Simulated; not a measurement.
# BN, B71N72 defect cell: relaxing cell and atoms, relaxing the atoms and single point, part 2 of 4

Aim: for BN, B71N72 defect cell, 5 runs in a chain (relaxing cell and atoms, relaxing the atoms and single point).

DFT PBE+D3(BJ), scalar-relativistic, plane waves, PAW, and further levels as typed in the inputs. The steps go on from the part before.

## Step 3: B vacancy, charge -1, ground state

The COD entry's cell or inner coordinates are ideal or old and differ from later refinements, so a difference from it is no clean test against experiment.

It takes the final geometry of step 2: a supercell is built; 1 atom is removed.

input.yaml reads:

```yaml
crystal:
  lattice:
    - [15.0385396077, 0.0, 0.0]
    - [-7.5192698038, 13.0237573361, 0.0]
    - [0.0, 0.0, 6.6156368526]
  atoms:
    - { symbol: B, position: [0.0555555556, 0.2777777778, 0.25] }
    - { symbol: B, position: [0.0555555556, 0.4444444444, 0.25] }
    - { symbol: B, position: [0.0555555556, 0.6111111111, 0.25] }
    - { symbol: B, position: [0.0555555556, 0.7777777778, 0.25] }
    - { symbol: B, position: [0.0555555556, 0.9444444444, 0.25] }
    - { symbol: B, position: [0.2222222222, 0.1111111111, 0.25] }
    - { symbol: B, position: [0.2222222222, 0.2777777778, 0.25] }
    - { symbol: B, position: [0.2222222222, 0.4444444444, 0.25] }
    - { symbol: B, position: [0.2222222222, 0.6111111111, 0.25] }
    - { symbol: B, position: [0.2222222222, 0.7777777778, 0.25] }
    - { symbol: B, position: [0.2222222222, 0.9444444444, 0.25] }
    - { symbol: B, position: [0.3888888889, 0.1111111111, 0.25] }
    - { symbol: B, position: [0.3888888889, 0.2777777778, 0.25] }
    - { symbol: B, position: [0.3888888889, 0.4444444444, 0.25] }
    - { symbol: B, position: [0.3888888889, 0.6111111111, 0.25] }
    - { symbol: B, position: [0.3888888889, 0.7777777778, 0.25] }
    - { symbol: B, position: [0.3888888889, 0.9444444444, 0.25] }
    - { symbol: B, position: [0.5555555556, 0.1111111111, 0.25] }
    - { symbol: B, position: [0.5555555556, 0.2777777778, 0.25] }
    - { symbol: B, position: [0.5555555556, 0.4444444444, 0.25] }
    - { symbol: B, position: [0.5555555556, 0.6111111111, 0.25] }
    - { symbol: B, position: [0.5555555556, 0.7777777778, 0.25] }
    - { symbol: B, position: [0.5555555556, 0.9444444444, 0.25] }
    - { symbol: B, position: [0.7222222222, 0.1111111111, 0.25] }
    - { symbol: B, position: [0.7222222222, 0.2777777778, 0.25] }
    - { symbol: B, position: [0.7222222222, 0.4444444444, 0.25] }
    - { symbol: B, position: [0.7222222222, 0.6111111111, 0.25] }
    - { symbol: B, position: [0.7222222222, 0.7777777778, 0.25] }
    - { symbol: B, position: [0.7222222222, 0.9444444444, 0.25] }
    - { symbol: B, position: [0.8888888889, 0.1111111111, 0.25] }
    - { symbol: B, position: [0.8888888889, 0.2777777778, 0.25] }
    - { symbol: B, position: [0.8888888889, 0.4444444444, 0.25] }
    - { symbol: B, position: [0.8888888889, 0.6111111111, 0.25] }
    - { symbol: B, position: [0.8888888889, 0.7777777778, 0.25] }
    - { symbol: B, position: [0.8888888889, 0.9444444444, 0.25] }
    - { symbol: B, position: [0.1111111111, 0.0555555556, 0.75] }
    - { symbol: B, position: [0.1111111111, 0.2222222222, 0.75] }
    - { symbol: B, position: [0.1111111111, 0.3888888889, 0.75] }
    - { symbol: B, position: [0.1111111111, 0.5555555556, 0.75] }
    - { symbol: B, position: [0.1111111111, 0.7222222222, 0.75] }
    - { symbol: B, position: [0.1111111111, 0.8888888889, 0.75] }
    - { symbol: B, position: [0.2777777778, 0.0555555556, 0.75] }
    - { symbol: B, position: [0.2777777778, 0.2222222222, 0.75] }
    - { symbol: B, position: [0.2777777778, 0.3888888889, 0.75] }
    - { symbol: B, position: [0.2777777778, 0.5555555556, 0.75] }
    - { symbol: B, position: [0.2777777778, 0.7222222222, 0.75] }
    - { symbol: B, position: [0.2777777778, 0.8888888889, 0.75] }
    - { symbol: B, position: [0.4444444444, 0.0555555556, 0.75] }
    - { symbol: B, position: [0.4444444444, 0.2222222222, 0.75] }
    - { symbol: B, position: [0.4444444444, 0.3888888889, 0.75] }
    - { symbol: B, position: [0.4444444444, 0.5555555556, 0.75] }
    - { symbol: B, position: [0.4444444444, 0.7222222222, 0.75] }
    - { symbol: B, position: [0.4444444444, 0.8888888889, 0.75] }
    - { symbol: B, position: [0.6111111111, 0.0555555556, 0.75] }
    - { symbol: B, position: [0.6111111111, 0.2222222222, 0.75] }
    - { symbol: B, position: [0.6111111111, 0.3888888889, 0.75] }
    - { symbol: B, position: [0.6111111111, 0.5555555556, 0.75] }
    - { symbol: B, position: [0.6111111111, 0.7222222222, 0.75] }
    - { symbol: B, position: [0.6111111111, 0.8888888889, 0.75] }
    - { symbol: B, position: [0.7777777778, 0.0555555556, 0.75] }
    - { symbol: B, position: [0.7777777778, 0.2222222222, 0.75] }
    - { symbol: B, position: [0.7777777778, 0.3888888889, 0.75] }
    - { symbol: B, position: [0.7777777778, 0.5555555556, 0.75] }
    - { symbol: B, position: [0.7777777778, 0.7222222222, 0.75] }
    - { symbol: B, position: [0.7777777778, 0.8888888889, 0.75] }
    - { symbol: B, position: [0.9444444444, 0.0555555556, 0.75] }
    - { symbol: B, position: [0.9444444444, 0.2222222222, 0.75] }
    - { symbol: B, position: [0.9444444444, 0.3888888889, 0.75] }
    - { symbol: B, position: [0.9444444444, 0.5555555556, 0.75] }
    - { symbol: B, position: [0.9444444444, 0.7222222222, 0.75] }
    - { symbol: B, position: [0.9444444444, 0.8888888889, 0.75] }
    - { symbol: "N", position: [0.0555555556, 0.1111111111, 0.75] }
    - { symbol: "N", position: [0.0555555556, 0.2777777778, 0.75] }
    - { symbol: "N", position: [0.0555555556, 0.4444444444, 0.75] }
    - { symbol: "N", position: [0.0555555556, 0.6111111111, 0.75] }
    - { symbol: "N", position: [0.0555555556, 0.7777777778, 0.75] }
    - { symbol: "N", position: [0.0555555556, 0.9444444444, 0.75] }
    - { symbol: "N", position: [0.2222222222, 0.1111111111, 0.75] }
    - { symbol: "N", position: [0.2222222222, 0.2777777778, 0.75] }
    - { symbol: "N", position: [0.2222222222, 0.4444444444, 0.75] }
    - { symbol: "N", position: [0.2222222222, 0.6111111111, 0.75] }
    - { symbol: "N", position: [0.2222222222, 0.7777777778, 0.75] }
    - { symbol: "N", position: [0.2222222222, 0.9444444444, 0.75] }
    - { symbol: "N", position: [0.3888888889, 0.1111111111, 0.75] }
    - { symbol: "N", position: [0.3888888889, 0.2777777778, 0.75] }
    - { symbol: "N", position: [0.3888888889, 0.4444444444, 0.75] }
    - { symbol: "N", position: [0.3888888889, 0.6111111111, 0.75] }
    - { symbol: "N", position: [0.3888888889, 0.7777777778, 0.75] }
    - { symbol: "N", position: [0.3888888889, 0.9444444444, 0.75] }
    - { symbol: "N", position: [0.5555555556, 0.1111111111, 0.75] }
    - { symbol: "N", position: [0.5555555556, 0.2777777778, 0.75] }
    - { symbol: "N", position: [0.5555555556, 0.4444444444, 0.75] }
    - { symbol: "N", position: [0.5555555556, 0.6111111111, 0.75] }
    - { symbol: "N", position: [0.5555555556, 0.7777777778, 0.75] }
    - { symbol: "N", position: [0.5555555556, 0.9444444444, 0.75] }
    - { symbol: "N", position: [0.7222222222, 0.1111111111, 0.75] }
    - { symbol: "N", position: [0.7222222222, 0.2777777778, 0.75] }
    - { symbol: "N", position: [0.7222222222, 0.4444444444, 0.75] }
    - { symbol: "N", position: [0.7222222222, 0.6111111111, 0.75] }
    - { symbol: "N", position: [0.7222222222, 0.7777777778, 0.75] }
    - { symbol: "N", position: [0.7222222222, 0.9444444444, 0.75] }
    - { symbol: "N", position: [0.8888888889, 0.1111111111, 0.75] }
    - { symbol: "N", position: [0.8888888889, 0.2777777778, 0.75] }
    - { symbol: "N", position: [0.8888888889, 0.4444444444, 0.75] }
    - { symbol: "N", position: [0.8888888889, 0.6111111111, 0.75] }
    - { symbol: "N", position: [0.8888888889, 0.7777777778, 0.75] }
    - { symbol: "N", position: [0.8888888889, 0.9444444444, 0.75] }
    - { symbol: "N", position: [0.1111111111, 0.0555555556, 0.25], spin: 0.666667 }
    - { symbol: "N", position: [0.1111111111, 0.2222222222, 0.25], spin: 0.666667 }
    - { symbol: "N", position: [0.1111111111, 0.3888888889, 0.25] }
    - { symbol: "N", position: [0.1111111111, 0.5555555556, 0.25] }
    - { symbol: "N", position: [0.1111111111, 0.7222222222, 0.25] }
    - { symbol: "N", position: [0.1111111111, 0.8888888889, 0.25] }
    - { symbol: "N", position: [0.2777777778, 0.0555555556, 0.25] }
    - { symbol: "N", position: [0.2777777778, 0.2222222222, 0.25] }
    - { symbol: "N", position: [0.2777777778, 0.3888888889, 0.25] }
    - { symbol: "N", position: [0.2777777778, 0.5555555556, 0.25] }
    - { symbol: "N", position: [0.2777777778, 0.7222222222, 0.25] }
    - { symbol: "N", position: [0.2777777778, 0.8888888889, 0.25] }
    - { symbol: "N", position: [0.4444444444, 0.0555555556, 0.25] }
    - { symbol: "N", position: [0.4444444444, 0.2222222222, 0.25] }
    - { symbol: "N", position: [0.4444444444, 0.3888888889, 0.25] }
    - { symbol: "N", position: [0.4444444444, 0.5555555556, 0.25] }
    - { symbol: "N", position: [0.4444444444, 0.7222222222, 0.25] }
    - { symbol: "N", position: [0.4444444444, 0.8888888889, 0.25] }
    - { symbol: "N", position: [0.6111111111, 0.0555555556, 0.25] }
    - { symbol: "N", position: [0.6111111111, 0.2222222222, 0.25] }
    - { symbol: "N", position: [0.6111111111, 0.3888888889, 0.25] }
    - { symbol: "N", position: [0.6111111111, 0.5555555556, 0.25] }
    - { symbol: "N", position: [0.6111111111, 0.7222222222, 0.25] }
    - { symbol: "N", position: [0.6111111111, 0.8888888889, 0.25] }
    - { symbol: "N", position: [0.7777777778, 0.0555555556, 0.25] }
    - { symbol: "N", position: [0.7777777778, 0.2222222222, 0.25] }
    - { symbol: "N", position: [0.7777777778, 0.3888888889, 0.25] }
    - { symbol: "N", position: [0.7777777778, 0.5555555556, 0.25] }
    - { symbol: "N", position: [0.7777777778, 0.7222222222, 0.25] }
    - { symbol: "N", position: [0.7777777778, 0.8888888889, 0.25] }
    - { symbol: "N", position: [0.9444444444, 0.0555555556, 0.25], spin: 0.666666 }
    - { symbol: "N", position: [0.9444444444, 0.2222222222, 0.25] }
    - { symbol: "N", position: [0.9444444444, 0.3888888889, 0.25] }
    - { symbol: "N", position: [0.9444444444, 0.5555555556, 0.25] }
    - { symbol: "N", position: [0.9444444444, 0.7222222222, 0.25] }
    - { symbol: "N", position: [0.9444444444, 0.8888888889, 0.25] }
magnetization:
  spin_polarized: true
total_charge: -1
scf:
  occupations: { method: explicit, values: { up: [[1, 1, 1]], down: [[1, 0, 0]] } }
  n_extra_bands: 6
output:
  forces: true
  stress: false
  eigenvalues: true
kpoints:
  mp_grid: { grid: [1, 1, 1] }
hamiltonian:
  xc: pbe
  dispersion: d3bj
relax:
  f_tol: 0.01
  max_steps: 60
```

Command:

```console
$ dft run input.yaml --threads 8 --pin off --max-ram 20480MiB --backend cpu --events-out ev --progress --plain --runs-dir out
```

The log of the run (excerpt; [...] marks lines left out):

```text
Warning: RAYON_NUM_THREADS=8 ignored (pool sized by the plan → 8); use --threads N
scf.n_extra_bands = 6 over 288 filled bands (N_el = 574.0): the run solves 294 bands
[...]
Pseudopotentials: kind: paw
Pseudopotential: B, paw, valence charge 3, recommended cutoff 420 eV (normal), B.paw
Pseudopotential: N, paw, valence charge 5, recommended cutoff 420 eV (normal), N.paw
Functional definition: PBE
[...]
Crystal: 143 atoms, lattice volume = 1295.727 Å³
[...]
    - { symbol: N, position: [0.9387541078285877, 0.052710387247627194, 0.24999999999999997] }
    - { symbol: N, position: [0.9439482824732832, 0.22271531814130704, 0.24999999999999997] }
    - { symbol: N, position: [0.9443869356629289, 0.38912831604013454, 0.24999999999999997] }
    - { symbol: N, position: [0.9444742174680658, 0.5555704420673663, 0.24999999999999997] }
    - { symbol: N, position: [0.9443869356629289, 0.7219252862894612, 0.24999999999999997] }
    - { symbol: N, position: [0.9439482824732832, 0.887899630998643, 0.24999999999999997] }
```

Wall time 52 s (8 threads of Arm Neoverse V2, shared host); peak memory 2.6 GiB.

The steps of the relaxation:

| step | E - E(step 1) (eV/cell) | largest force component (eV/Å) |
| --- | --- | --- |
| 1 | 0.0000 | 2.3318 |
| 2 | -0.3361 | 1.2451 |
| 3 | -0.4656 | 0.1168 |
| 4 | -0.4565 | 0.2414 |
| 5 | -0.4674 | 0.0028 |

Step 1 is the start. Step 4 was tried and not accepted.

(Part 2 of 4 ends here.)
